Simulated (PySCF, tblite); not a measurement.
# C₃H₄: fragmentation of the cation

Aim: compute the fragmentation of the cation of C₃H₄ (`C=C=C`).

Programs: tblite 0.8.0 and PySCF 2.14.0, with routines of our own; each step states its level. All values are computed. Atoms count from 0.

**Measured values to compare with.**

**Q: What is the geometry of the gas-phase molecule?**
A: Electron diffraction combined with infrared data gives equilibrium lengths of 1.3082 ± 0.001 Å for C=C and 1.076 ± 0.003 Å for C–H, with an equilibrium H–C–H angle of 118.2 ± 0.5° [2]. The thermally averaged r_g lengths at room temperature are 1.3129 ± 0.0009 Å and 1.102 ± 0.002 Å [2]. An optimised structure belongs beside the equilibrium set, since vibrational averaging lengthens C–H by 0.026 Å. The zero-point average angle, 118.3 ± 0.3° [2], agrees with the equilibrium one.

**Q: How much energy removes one electron?**
A: A reference work gives an adiabatic ionisation energy of 9.65 eV [4], slightly below the usual value of roughly 9.7 eV.

**Q: What is known of double ionisation?**
A: Electron-pair coincidence spectra of an effusive gas beam, taken with 40.8 and 100 eV photons, place the vertical energy of the first band at about 28.5 eV [3]. With the help of calculations, a substructure at 27.7 eV is assigned to the lowest triplet state of the dication, one at 28.6 eV to the lowest singlet and one at 29.5 eV to the second singlet [3]. Earlier charge-exchange experiments, quoted in the same paper, gave 28.2 ± 0.3 eV for the expected triplet ground state [3]. That agrees with the band as a whole but lies 0.5 eV above the substructure assigned to the triplet.

**Q: Where does triple ionisation begin?**
A: With 100 eV photons, the valence signal rises without structure from a possible onset near 50 eV, uncertain by almost 2 eV [3]. This is a threshold estimate, not a vertical energy.

**Q: Which thermochemical values are available?**
A: Reference works give a formation enthalpy of 191.3 kJ/mol for the ideal gas at 298 K [1] and a gas-phase proton affinity of 186.3 kcal/mol [5]. The latter belongs to an older scale, and later evaluations are about 1 kcal/mol lower.

Sources

[1] a printed reference work, on hydrocarbon photochemistry in outer planet atmospheres
[2] a printed reference work, on gas-phase structures of small organic molecules
[3] "Single photon double and triple ionisation of allene" (2021, arXiv:2108.12671)
[4] a printed reference work, on ionization energies and electron affinities of organic molecules
[5] a printed reference work, on ion-molecule reactions and isomeric ion reactivity

Compared below:

From a printed reference work, data compilation, original work of 1997, for the gas of C3H4: ionisation energy 9.65 eV (adiabatic).

How close the calculation comes is told below.

## 1. The system as given

7 atoms, charge 0, multiplicity 1; geometry from: start built from the parent or by distance geometry.

## 2. Relaxing the molecule with GFN2-xTB

What the job is given:

```
{"job": {"kind": "relax", "xc": "GFN2-xTB", "basis": "xTB"}, "charge": 0, "multiplicity": 1}
C      1.308900     0.004200    -0.006300
C     -0.010100     0.010400    -0.024700
C     -1.278200    -0.022000     0.009200
H      1.782700    -0.659700    -0.686300
H      1.773200     0.696000     0.674000
H     -1.796100     0.650900    -0.695900
H     -1.773700    -0.670100     0.675800
```

Run with:

```console
OMP_NUM_THREADS=1 python redox_run.py task.json out
```

The driver reads the jobs from task.json and runs them one after another.

The program printed:

```text
step      E/eV     max force
  0    -227.72659    3.229
  1    -227.66375    6.517
  2    -227.82017    0.540
  3    -227.83516    0.473
  4    -227.88488    0.469
  5    -227.89355    0.276
  6    -227.89528    0.107
  7    -227.89580    0.067
  8    -227.89605    0.049
  9    -227.89614    0.032
 10    -227.89619    0.020
 11    -227.89622    0.015
 12    -227.89623    0.013
 13    -227.89624    0.013
 14    -227.89626    0.016
 15    -227.89628    0.016
 16    -227.89629    0.011
 17    -227.89629    0.005
```

Along the way: (the energy doesn't fall at every step)

```tsv
step	energy from step 0 (eV)	largest force (eV/Å)
0	0.0000	3.2285
1	0.0628	6.5173
2	-0.0936	0.5401
3	-0.1086	0.4727
4	-0.1583	0.4688
5	-0.1670	0.2763
6	-0.1687	0.1070
7	-0.1692	0.0667
8	-0.1695	0.0486
9	-0.1696	0.0318
10	-0.1696	0.0201
11	-0.1696	0.0149
12	-0.1696	0.0134
13	-0.1697	0.0130
14	-0.1697	0.0158
15	-0.1697	0.0160
16	-0.1697	0.0107
17	-0.1697	0.0051
```

Distances of close pairs at the start and the end, largest changes first:

```tsv
bond	before (Å)	after (Å)	change (Å)
C0–C1	1.319	1.294	-0.026
C2–H5	1.104	1.078	-0.026
C2–H6	1.054	1.078	+0.025
C1–C2	1.269	1.293	+0.025
C0–H3	1.062	1.078	+0.016
C0–H4	1.076	1.078	+0.002
```

The next job starts from the end point, and lists it.

## 3. Harmonic vibrations with GFN2-xTB

What the job is given:

```
{"job": {"kind": "ir", "xc": "GFN2-xTB", "basis": "xTB"}, "charge": 0, "multiplicity": 1}
C      1.294561     0.012174    -0.008787
C      0.001098     0.001894    -0.008935
C     -1.292346    -0.009185    -0.007173
H      1.867301    -0.637063    -0.651306
H      1.855885     0.671187     0.633821
H     -1.867527     0.628210    -0.659285
H     -1.852305    -0.657407     0.647510
```

The program printed:

```text
mode    cm-1     km/mol
  1     324.5      0.60
  2     324.5      0.59
  3     829.2     43.74
  4     829.4     43.71
  5     848.2      0.00
  6     977.1      0.03
  7     977.4      0.03
  8    1161.4      0.00
  9    1371.3      2.46
 10    1445.1      0.00
 11    2105.3    155.88
 12    3077.5     27.04
 13    3078.2      0.46
 14    3085.0     19.41
 15    3085.3     19.40
ZPE 140.677  H(298)-E 153.486  G(298)-E 80.540 kJ/mol  S 244.66 J/(mol K)
```

The strongest bands and the atoms that carry them (share of the mass-weighted mode):

```tsv
cm⁻¹	km/mol	atoms
324	0.6	C1 56 %, C0 12 %, H6 11 %, H5 11 %
829	43.7	H4 34 %, H3 34 %, C0 20 %
829	43.7	H5 34 %, H6 34 %, C2 20 %
1371	2.5	H4 23 %, H3 23 %, H6 23 %, H5 23 %
2105	155.9	C1 68 %, C0 15 %, C2 15 %
3078	27.0	H3 31 %, H4 29 %, H6 18 %, H5 18 %
3085	19.4	H5 45 %, H6 45 %
3085	19.4	H4 46 %, H3 44 %
```

## 4. Relaxing the molecule at PBE0-D3(BJ)/def2-SVP

Settings changed since step 3:

```diff
@@ -1,2 +1,2 @@
-{"job": {"kind": "ir", "xc": "GFN2-xTB", "basis": "xTB"}, "charge": 0, "multiplicity": 1}
+{"job": {"xc": "PBE0", "basis": "def2-SVP", "d3": "d3bj", "grid": 1, "kind": "geom"}, "charge": 0, "multiplicity": 1}
 C      1.294561     0.012174    -0.008787
```

The program printed:

```text
step   0  E = -116.42356078  max force = 0.008878
step   1  E = -116.42490047  max force = 0.001713
step   2  E = -116.42490449  max force = 0.000068
optimisation converged
```

Wall time 2.6 s (1 thread of Intel Xeon 6975P-C, shared host).

Relaxation path:

```tsv
step	energy from step 0 (eV)	largest force component (eV/Å)
0	0.0000	0.4565
1	-0.0365	0.0881
2	-0.0366	0.0035
```

Distances of close pairs at the start and the end, largest changes first:

```tsv
bond	before (Å)	after (Å)	change (Å)
C0–H4	1.078	1.095	+0.017
C2–H5	1.078	1.095	+0.017
C2–H6	1.078	1.095	+0.017
C0–H3	1.078	1.095	+0.017
C1–C2	1.293	1.308	+0.014
C0–C1	1.294	1.308	+0.014
```

The end geometry stands in the next job.

```tsv
at the end point	value
point group (found at 0.08 Å tolerance)	D2d
rotational constants (GHz, main isotopes)	142.8, 8.871, 8.871
dipole moment (D)	0.00
```

## 5. Harmonic vibrations (C3H4): PBE0-D3(BJ)/def2-SVP

What the job is given:

```
{"job": {"xc": "PBE0", "basis": "def2-SVP", "d3": "d3bj", "grid": 2, "kind": "hessian"}, "charge": 0, "multiplicity": 1}
C      1.308575     0.012859    -0.008524
C      0.000962     0.001161    -0.007427
C     -1.306650    -0.010608    -0.006167
H      1.880666    -0.650313    -0.665712
H      1.869747     0.686131     0.647808
H     -1.879917     0.641010    -0.673809
H     -1.866647    -0.672451     0.662672
```

The program printed:

```text
coarse grid: 5744 points
cycle   1  E = -116.3889538879  dE =  2.028e-01  |g| = 2.412e-01  |ddm| = 2.776e+00
cycle   2  E = -116.3937761206  dE = -4.822e-03  |g| = 2.121e-01  |ddm| = 4.582e-01
cycle   3  E = -116.4063448466  dE = -1.257e-02  |g| = 1.054e-02  |ddm| = 2.183e-01
cycle   4  E = -116.4063196371  dE =  2.521e-05  |g| = 1.511e-02  |ddm| = 2.661e-02
cycle   5  E = -116.4063779528  dE = -5.832e-05  |g| = 3.716e-04  |ddm| = 1.283e-02
cycle   6  E = -116.4063779974  dE = -4.460e-08  |g| = 9.299e-05  |ddm| = 8.889e-04
final grid: 55112 points
cycle   7  E = -116.4249130377  dE = -8.491e-06  |g| = 4.171e-03  |ddm| = 1.227e-02
cycle   8  E = -116.4249140122  dE = -9.746e-07  |g| = 3.799e-03  |ddm| = 8.257e-03
cycle   9  E = -116.4249182185  dE = -4.206e-06  |g| = 3.897e-04  |ddm| = 4.020e-03
cycle  10  E = -116.4249182555  dE = -3.702e-08  |g| = 4.593e-05  |ddm| = 3.780e-04
cycle  11  E = -116.4249182561  dE = -6.161e-10  |g| = 7.504e-06  |ddm| = 5.013e-05
cycle  12  E = -116.4249182561  dE = -1.188e-11  |g| = 1.163e-06  |ddm| = 6.283e-06
converged SCF energy = -116.4249182561

mode    cm-1
  1     373.5
  2     373.5
  3     861.5
  4     861.5
  5     876.5
  6     990.8
  7     990.8
  8    1116.3
  9    1384.9
 10    1462.9
 11    2094.2
 12    3150.7
 13    3153.8
 14    3245.4
 15    3245.4
ZPE 144.639  H(298)-E 157.100  G(298)-E 84.688 kJ/mol  S 242.87 J/(mol K)
```

Wall time 24 s (1 thread of Intel Xeon 6975P-C, shared host); peak memory 0.88 GiB.

Zero-point energy 144.64 kJ/mol (xTB gave 140.68).

## 6. Relaxing the molecule with GFN2-xTB

This step treats C3H4+ (doublet), labelled `[CH2][C+]=C` (the label fixes atoms and charge, not where charge and spin sit).

What the job is given:

```
{"job": {"kind": "relax", "xc": "GFN2-xTB", "basis": "xTB"}, "charge": 1, "multiplicity": 2}
C      1.324800     0.006700    -0.013800
C     -0.009800     0.009800    -0.030400
C     -1.289200    -0.018200    -0.003000
H      1.878200    -0.635700    -0.686300
H      1.866500     0.682300     0.659100
H     -1.890900     0.639300    -0.682600
H     -1.866200    -0.666600     0.651700
```

The program printed:

```text
step      E/eV     max force
  0    -213.40780    0.860
  1    -213.42662    0.446
  2    -213.43689    0.391
  3    -213.45149    0.610
  4    -213.48564    1.376
  5    -213.51907    1.401
  6    -213.59957    1.052
  7    -213.66043    0.814
  8    -213.70548    0.831
  9    -213.73376    0.614
 10    -213.75958    0.502
 11    -213.78087    0.370
 12    -213.79229    0.229
 13    -213.79533    0.139
 14    -213.79656    0.132
 15    -213.79787    0.121
 16    -213.79859    0.059
 17    -213.79881    0.033
 18    -213.79886    0.023
 19    -213.79890    0.019
 20    -213.79894    0.015
 21    -213.79895    0.004
```

Relaxation path:

```tsv
step	energy from step 0 (eV)	largest force (eV/Å)
0	0.0000	0.8605
1	-0.0188	0.4460
2	-0.0291	0.3911
3	-0.0437	0.6104
4	-0.0778	1.3764
5	-0.1113	1.4008
6	-0.1918	1.0518
7	-0.2526	0.8139
8	-0.2977	0.8310
9	-0.3260	0.6141
10	-0.3518	0.5018
11	-0.3731	0.3699
12	-0.3845	0.2289
13	-0.3875	0.1389
14	-0.3888	0.1321
15	-0.3901	0.1215
16	-0.3908	0.0588
17	-0.3910	0.0333
18	-0.3911	0.0232
19	-0.3911	0.0191
20	-0.3911	0.0150
21	-0.3911	0.0042
```

Close pairs (by a distance rule), those that changed most:

```tsv
bond	before (Å)	after (Å)	change (Å)
C0–C1	1.335	1.298	-0.036
C2–H5	1.121	1.088	-0.033
C1–C2	1.280	1.298	+0.018
C0–H4	1.097	1.089	-0.008
C0–H3	1.082	1.088	+0.006
C2–H6	1.087	1.088	+0.001
```

The final coordinates are the input of the step that follows.

## 7. Vibrational analysis with GFN2-xTB

What the job is given:

```
{"job": {"kind": "ir", "xc": "GFN2-xTB", "basis": "xTB"}, "charge": 1, "multiplicity": 2}
C      1.300178     0.014632    -0.016597
C      0.001818     0.001809    -0.015918
C     -1.296553    -0.009867    -0.013853
H      1.896829    -0.377958    -0.837923
H      1.888940     0.419027     0.804791
H     -1.893365     0.355499    -0.847281
H     -1.884445    -0.385543     0.821465
```

The program printed:

```text
mode    cm-1     km/mol
  1     317.3     31.89
  2     356.6     21.78
  3     717.1      0.47
  4     720.7      0.00
  5     802.1     90.70
  6     805.0    134.29
  7     874.8      0.09
  8    1102.8      0.00
  9    1163.4    371.80
 10    1294.5      0.00
 11    1788.0    133.52
 12    2959.7    118.08
 13    2961.6    156.05
 14    2965.5    403.48
 15    2986.3      0.71
ZPE 130.485  H(298)-E 143.642  G(298)-E 68.547 kJ/mol  S 251.87 J/(mol K)
```

The strongest bands and the atoms that carry them (share of the mass-weighted mode):

```tsv
cm⁻¹	km/mol	atoms
317	31.9	C1 46 %, H6 11 %, H5 11 %, H3 11 %
802	90.7	H6 17 %, H5 17 %, C1 15 %, H4 14 %
805	134.3	H3 19 %, H4 19 %, H6 17 %, H5 17 %
1163	371.8	H4 23 %, H3 23 %, H6 23 %, H5 23 %
1788	133.5	C1 70 %, C2 13 %, C0 13 %
2960	118.1	H4 49 %, H3 40 %
2962	156.1	H6 51 %, H5 38 %
2966	403.5	H3 29 %, H5 28 %, H4 22 %, H6 16 %
```

## 8. Optimising the geometry at PBE0-D3(BJ)/def2-SVP

This step treats C3H4+ (doublet), labelled `[CH2][C+]=C` (the label fixes atoms and charge, not where charge and spin sit).

Settings changed since step 7:

```diff
@@ -1,2 +1,2 @@
-{"job": {"kind": "ir", "xc": "GFN2-xTB", "basis": "xTB"}, "charge": 1, "multiplicity": 2}
+{"job": {"xc": "PBE0", "basis": "def2-SVP", "d3": "d3bj", "grid": 1, "kind": "geom"}, "charge": 1, "multiplicity": 2}
 C      1.300178     0.014632    -0.016597
```

The program printed:

```text
step   0  E = -116.07494328  max force = 0.019328
step   1  E = -116.07701958  max force = 0.001008
step   2  E = -116.07703967  max force = 0.000145
step   3  E = -116.07703974  max force = 0.000007
optimisation converged
```

Wall time 4.1 s (1 thread of Intel Xeon 6975P-C, shared host).

Step by step:

```tsv
step	energy from step 0 (eV)	largest force component (eV/Å)
0	0.0000	0.9939
1	-0.0565	0.0518
2	-0.0570	0.0075
3	-0.0570	0.0004
```

Distances of close pairs at the start and the end, largest changes first:

```tsv
bond	before (Å)	after (Å)	change (Å)
C0–C1	1.298	1.318	+0.020
C1–C2	1.298	1.318	+0.020
C2–H5	1.088	1.103	+0.015
C2–H6	1.088	1.103	+0.015
C0–H3	1.088	1.103	+0.015
C0–H4	1.089	1.103	+0.015
```

The next job starts from the end point, and lists it.

```tsv
at the end point	value
point group (found at 0.08 Å tolerance)	D2
rotational constants (GHz, main isotopes)	140.0, 8.919, 8.562
⟨S²⟩	0.765
```

## 9. Harmonic vibrations (C3H4+ (doublet), [CH2][C+]=C): PBE0-D3(BJ)/def2-SVP

What the job is given:

```
{"job": {"xc": "PBE0", "basis": "def2-SVP", "d3": "d3bj", "grid": 2, "kind": "hessian"}, "charge": 1, "multiplicity": 2}
C      1.319810     0.015112    -0.015908
C      0.001500     0.002256    -0.014725
C     -1.316804    -0.010532    -0.013499
H      1.889717    -0.386408    -0.870741
H      1.883263     0.427666     0.837947
H     -1.887963     0.362125    -0.880473
H     -1.879017    -0.394153     0.854539
```

The program printed:

```text
coarse grid: 5744 points
cycle   1  E = -116.0444270369  dE =  5.047e-01  |g| = 1.295e-01  |ddm| = 1.929e+00
cycle   2  E = -116.0447640687  dE = -3.370e-04  |g| = 1.600e-01  |ddm| = 3.692e-01
cycle   3  E = -116.0580697562  dE = -1.331e-02  |g| = 2.805e-02  |ddm| = 1.439e-01
cycle   4  E = -116.0585666944  dE = -4.969e-04  |g| = 1.095e-02  |ddm| = 4.014e-02
cycle   5  E = -116.0586586947  dE = -9.200e-05  |g| = 2.686e-03  |ddm| = 1.289e-02
cycle   6  E = -116.0586758680  dE = -1.717e-05  |g| = 1.040e-03  |ddm| = 7.161e-03
cycle   7  E = -116.0586786995  dE = -2.832e-06  |g| = 4.208e-04  |ddm| = 3.367e-03
final grid: 55112 points
cycle   8  E = -116.0770390620  dE = -9.252e-06  |g| = 2.375e-03  |ddm| = 8.716e-03
cycle   9  E = -116.0770407237  dE = -1.662e-06  |g| = 1.921e-03  |ddm| = 4.258e-03
cycle  10  E = -116.0770428028  dE = -2.079e-06  |g| = 1.429e-04  |ddm| = 1.793e-03
cycle  11  E = -116.0770428764  dE = -7.357e-08  |g| = 1.215e-04  |ddm| = 5.512e-04
cycle  12  E = -116.0770428978  dE = -2.150e-08  |g| = 5.301e-05  |ddm| = 2.686e-04
cycle  13  E = -116.0770429049  dE = -7.060e-09  |g| = 1.250e-05  |ddm| = 2.284e-04
cycle  14  E = -116.0770429051  dE = -1.812e-10  |g| = 1.301e-05  |ddm| = 3.521e-05
cycle  15  E = -116.0770429052  dE = -1.198e-10  |g| = 2.037e-06  |ddm| = 1.576e-05
cycle  16  E = -116.0770429052  dE = -5.770e-12  |g| = 1.527e-07  |ddm| = 4.708e-06
converged SCF energy = -116.0770429052

mode    cm-1
  1     315.2
  2     344.2
  3     746.8
  4     790.3
  5     888.7
  6     914.5
  7     964.7
  8    1074.1
  9    1304.1
 10    1373.5
 11    1657.1
 12    3082.6
 13    3101.6
 14    3194.7
 15    3197.5
ZPE 137.270  H(298)-E 150.191  G(298)-E 75.236 kJ/mol  S 251.40 J/(mol K)
```

It took 40 s on 1 thread of Intel Xeon 6975P-C, shared host; peak memory 0.98 GiB.

Zero-point energy 137.27 kJ/mol (xTB gave 130.49).

## 10. Single point (C₃H₄): wB97X-D3(BJ)/def2-TZVP

Geometry: PBE0-D3(BJ)/def2-SVP.

What the job is given:

```
{"job": {"kind": "sp", "xc": "wB97X", "basis": "def2-TZVP", "d3": "d3bj", "grid": 2}, "charge": 0, "multiplicity": 1}
C      1.308575     0.012859    -0.008524
C      0.000962     0.001161    -0.007427
C     -1.306650    -0.010608    -0.006167
H      1.880666    -0.650313    -0.665712
H      1.869747     0.686131     0.647808
H     -1.879917     0.641010    -0.673809
H     -1.866647    -0.672451     0.662672
```

The program printed:

```text
coarse grid: 5744 points
cycle   1  E = -116.7517780588  dE =  2.954e-01  |g| = 1.748e-01  |ddm| = 1.926e+00
cycle   2  E = -116.7616048329  dE = -9.827e-03  |g| = 6.380e-02  |ddm| = 2.278e-01
cycle   3  E = -116.7626975322  dE = -1.093e-03  |g| = 2.071e-02  |ddm| = 7.257e-02
cycle   4  E = -116.7628527449  dE = -1.552e-04  |g| = 2.670e-03  |ddm| = 2.757e-02
cycle   5  E = -116.7628586491  dE = -5.904e-06  |g| = 8.375e-04  |ddm| = 7.645e-03
final grid: 55112 points
cycle   6  E = -116.7539601854  dE = -1.682e-05  |g| = 1.469e-03  |ddm| = 5.259e-02
cycle   7  E = -116.7539606024  dE = -4.170e-07  |g| = 7.173e-04  |ddm| = 3.788e-03
cycle   8  E = -116.7539607222  dE = -1.198e-07  |g| = 1.156e-04  |ddm| = 5.967e-04
cycle   9  E = -116.7539607267  dE = -4.424e-09  |g| = 7.336e-05  |ddm| = 2.458e-04
converged SCF energy = -116.7539607267
```

Run time: 1.7 s. Hardware: 1 thread of Intel Xeon 6975P-C, shared host.

## 11. Single point (C₃H₄+ (doublet)): wB97X-D3(BJ)/def2-TZVP

Geometry: PBE0-D3(BJ)/def2-SVP, that of another charge or spin state.

Settings changed since step 10:

```diff
@@ -1,2 +1,2 @@
-{"job": {"kind": "sp", "xc": "wB97X", "basis": "def2-TZVP", "d3": "d3bj", "grid": 2}, "charge": 0, "multiplicity": 1}
+{"job": {"kind": "sp", "xc": "wB97X", "basis": "def2-TZVP", "d3": "d3bj", "grid": 2}, "charge": 1, "multiplicity": 2}
 C      1.308575     0.012859    -0.008524
```

The program printed:

```text
final grid: 55112 points
cycle   1  E = -116.3698292388  dE = -2.918e-02  |g| = 1.512e-01  |ddm| = 2.817e-01
cycle   2  E = -116.3759280944  dE = -6.099e-03  |g| = 1.046e-01  |ddm| = 1.703e-01
cycle   3  E = -116.3813723099  dE = -5.444e-03  |g| = 1.765e-02  |ddm| = 7.380e-02
cycle   4  E = -116.3815902085  dE = -2.179e-04  |g| = 5.989e-03  |ddm| = 1.232e-02
cycle   5  E = -116.3817184035  dE = -1.282e-04  |g| = 2.922e-03  |ddm| = 1.452e-02
cycle   6  E = -116.3817415345  dE = -2.313e-05  |g| = 1.858e-03  |ddm| = 5.116e-03
cycle   7  E = -116.3817524671  dE = -1.093e-05  |g| = 6.982e-04  |ddm| = 4.789e-03
cycle   8  E = -116.3817542870  dE = -1.820e-06  |g| = 2.332e-04  |ddm| = 2.111e-03
cycle   9  E = -116.3817545734  dE = -2.863e-07  |g| = 1.548e-04  |ddm| = 6.898e-04
cycle  10  E = -116.3817547543  dE = -1.810e-07  |g| = 1.397e-04  |ddm| = 4.525e-04
cycle  11  E = -116.3817549353  dE = -1.809e-07  |g| = 1.354e-04  |ddm| = 4.734e-04
cycle  12  E = -116.3817552828  dE = -3.475e-07  |g| = 1.307e-04  |ddm| = 9.333e-04
cycle  13  E = -116.3817564157  dE = -1.133e-06  |g| = 1.173e-04  |ddm| = 3.302e-03
cycle  14  E = -116.3817585297  dE = -2.114e-06  |g| = 7.896e-05  |ddm| = 7.993e-03
cycle  15  E = -116.3817598405  dE = -1.311e-06  |g| = 5.402e-05  |ddm| = 8.995e-03
cycle  16  E = -116.3817600299  dE = -1.894e-07  |g| = 3.147e-05  |ddm| = 3.086e-03
cycle  17  E = -116.3817600604  dE = -3.053e-08  |g| = 1.627e-05  |ddm| = 8.637e-04
cycle  18  E = -116.3817600862  dE = -2.582e-08  |g| = 1.292e-05  |ddm| = 1.915e-03
cycle  19  E = -116.3817600866  dE = -3.460e-10  |g| = 4.366e-06  |ddm| = 1.649e-04
converged SCF energy = -116.3817600866
```

Wall time 5.6 s (1 thread of Intel Xeon 6975P-C, shared host).

## 12. Single point (C3H4): wB97X-D3(BJ)/def2-TZVP

Geometry: PBE0-D3(BJ)/def2-SVP, that of another charge or spin state.

What the job is given:

```
{"job": {"kind": "sp", "xc": "wB97X", "basis": "def2-TZVP", "d3": "d3bj", "grid": 2}, "charge": 0, "multiplicity": 1}
C      1.319810     0.015112    -0.015908
C      0.001500     0.002256    -0.014725
C     -1.316804    -0.010532    -0.013499
H      1.889717    -0.386408    -0.870741
H      1.883263     0.427666     0.837947
H     -1.887963     0.362125    -0.880473
H     -1.879017    -0.394153     0.854539
```

The program printed:

```text
coarse grid: 5744 points
cycle   1  E = -116.7270207078  dE =  2.661e-01  |g| = 1.811e-01  |ddm| = 1.927e+00
cycle   2  E = -116.7372570902  dE = -1.024e-02  |g| = 8.119e-02  |ddm| = 2.327e-01
cycle   3  E = -116.7387162984  dE = -1.459e-03  |g| = 2.958e-02  |ddm| = 7.026e-02
cycle   4  E = -116.7390053989  dE = -2.891e-04  |g| = 1.307e-02  |ddm| = 3.845e-02
cycle   5  E = -116.7390563662  dE = -5.097e-05  |g| = 3.205e-03  |ddm| = 9.464e-03
cycle   6  E = -116.7390678004  dE = -1.143e-05  |g| = 1.415e-03  |ddm| = 7.971e-03
cycle   7  E = -116.7390699626  dE = -2.162e-06  |g| = 3.104e-04  |ddm| = 3.717e-03
final grid: 55112 points
cycle   8  E = -116.7298457067  dE = -1.673e-05  |g| = 1.418e-03  |ddm| = 4.829e-02
cycle   9  E = -116.7298461423  dE = -4.355e-07  |g| = 6.819e-04  |ddm| = 3.189e-03
cycle  10  E = -116.7298462519  dE = -1.097e-07  |g| = 1.191e-04  |ddm| = 5.744e-04
cycle  11  E = -116.7298462582  dE = -6.237e-09  |g| = 5.053e-05  |ddm| = 2.128e-04
converged SCF energy = -116.7298462582
```

Wall time 1.8 s (1 thread of Intel Xeon 6975P-C, shared host).

(Continued in part 2 of 4.)
